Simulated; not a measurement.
# AlN (wurtzite): single point and relaxing cell and atoms, part 2 of 2

Aim: for AlN (wurtzite), 3 runs in a chain (single point and relaxing cell and atoms).

DFT HSE06, scalar-relativistic, plane waves, PAW.

**4. Single point**

It takes the final geometry of step 3.

File input.yaml:

```yaml
crystal:
  lattice:
    - [3.105090285, 0.0, 0.0]
    - [-1.5525451425, 2.6890870678, 0.0]
    - [0.0, 0.0, 4.9684246398]
  atoms:
    - { symbol: Al, position: [0.3333333333, 0.6666666667, -2.04336e-05] }
    - { symbol: Al, position: [0.6666666667, 0.3333333333, 0.4999795664] }
    - { symbol: "N", position: [0.3333333333, 0.6666666667, 0.3820204336] }
    - { symbol: "N", position: [0.6666666667, 0.3333333333, 0.8820204336] }
scf:
  occupations: { method: fixed }
output:
  forces: false
  stress: false
  eigenvalues: true
  eigenstates:
    kpoints:
      - [0, 0, 0]
      - [0.00857868, 0, 0]
      - [0.0049529, 0.0049529, 0]
      - [0, 0, 0.01585183]
      - [0.01715736, 0, 0]
      - [0.0099058, 0.0099058, 0]
      - [0, 0, 0.03170366]
      - [0.02573603, 0, 0]
      - [0.01485871, 0.01485871, 0]
      - [0, 0, 0.0475555]
      - [0.03431471, 0, 0]
      - [0.01981161, 0.01981161, 0]
      - [0, 0, 0.06340733]
      - [0.04289339, 0, 0]
      - [0.02476451, 0.02476451, 0]
      - [0, 0, 0.07925916]
    e_range: [-3, 7]
hamiltonian:
  xc: hse06
kpoints:
  mp_grid: { grid: [6, 6, 4] }
```

On the command line:

```console
$ dft run input.yaml --threads 4 --pin off --max-ram 16384MiB --backend cpu --events-out ev --progress --plain --runs-dir out
```

Log (excerpt; [...] marks lines left out):

```text
Warning: RAYON_NUM_THREADS=4 ignored (pool sized by the plan → 4); use --threads N
[...]
Pseudopotentials: kind: paw
Pseudopotential: Al, paw, valence charge 3, recommended cutoff 420 eV (normal), Al.paw
Pseudopotential: N, paw, valence charge 5, recommended cutoff 420 eV (normal), N.paw
Functional definition: HSE06
[...]
davidson cushion auto → on  (no smearing: the cushion is to keep the highest requested band from converging to the state above it; pin scf.eigensolver.cushion to override)
Crystal: 4 atoms, lattice volume = 41.486 Å³
Basis set: ecut = 420 eV, 809 PW (Γ)
Bands: 12, of which v1, the nominal top of the filled ones, is band 8 counted from 1 (7 counted from 0)
Symmetry: 12 space group operations
Space group: P63mc (ITA 186), of the structure as read, at distance tolerance 3.5e-5 Å
k-points: 21 of 144 (time reversal used)
[...]
hybrid outer 1: dexx = +5.599e-3 eV, tail = 1.18e-5 eV
[...]
Frozen-core exchange: fock
[...]
SCF iter   2: F=-1849.424228 eV  HF=-1849.424228 eV  |F-HF|=9.86e-9  |Δ(HF+E_count)|=   1.05e-7  Δρ=7.05e-6  dr2=2.57e-8  ethr=4.48e-10  ⟨swp⟩=4.8  Hψ=1053  notcnv=0
[...]
hybrid outer 2: dexx = +1.401e-7 eV, tail = 5.76e-8 eV, Δε = 2.07e-3 eV (about 1.92e-4 eV left of the loop's levels)
NSCF: frozen V_eff on 16 k-points
hybrid SCF converged: 2 outer / 8 inner (+2 warm-up), last move |dexx| = 1.40e-7 eV, tail = 5.76e-8 eV
Stability not checked: this state was not tested for a lower state beside it, because the functional holds exact exchange (a hybrid, or Hartree-Fock), whose exchange loop this test does not read (fock_operator; see scf.lower_state_search)
Free energy (F): -1849.424229 eV
Frozen-core exchange: fock
[...]
E sigma→0 (E₀):  -1849.424229 eV
Fermi energy:    6.316566 eV
[...]
--- Band table (eV; the first three rows and the last of 21) ---
  k-point 0: bands = ["-10.3947", "-8.0998", "-0.1920", "5.3487", "5.3487", "6.0664", "6.0664", "6.3166", "11.9345", "14.5114", "18.8291", "19.1269"]
[...]
```

Run time: 18 s. Hardware: 4 threads of Intel Xeon Platinum 8375C at 2.90GHz (Ice Lake), shared host; peak memory 0.93 GiB.

**5. Results**

What follows sums up all 2 parts.

```
step  volume (Å³/atom)  pressure (GPa)  energy above the lowest (meV/atom)  gap on the mesh (eV)  time
   2             10.44             n/a                                 0.3                  5.55  21 s
   3             10.37             0.0                                 0.0                  5.62  38 s
   4             10.37             n/a                                 0.0                  5.62  18 s
```

| quantity | value |
| --- | --- |
| relaxed cell, step 3 | a = 3.105 Å, b = 3.105 Å, c = 4.968 Å, α = 90.00°, β = 90.00°, γ = 120.00° |

What this shows: Measured lattice constant a of AlN: 3.11197 Å (a printed reference work, monograph). This calculation gives 3.105 Å (-0.2 %). Against the measured lattice constant c of AlN, 4.9808 Å (quoted in “Self-assembly of well-separated AlN nanowires directly on sputtered metallic TiN films”, 2019, arxiv:1910.07391), the calculated 4.968 Å is off by -0.2 %. That is the cell relaxed with HSE06, without thermal expansion or zero-point motion. Measured gap of AlN: 6.034 eV (an exciton energy, a little under the gap; 10 K; quoted in “Self-assembly of well-separated AlN nanowires directly on sputtered metallic TiN films”, 2019, arxiv:1910.07391). This calculation gives 5.62 eV (-0.42 eV). 2 values of this kind are on record (6.034 to 6.0343 eV); this one was drawn at random. It is a Kohn-Sham gap, without temperature or zero-point motion.
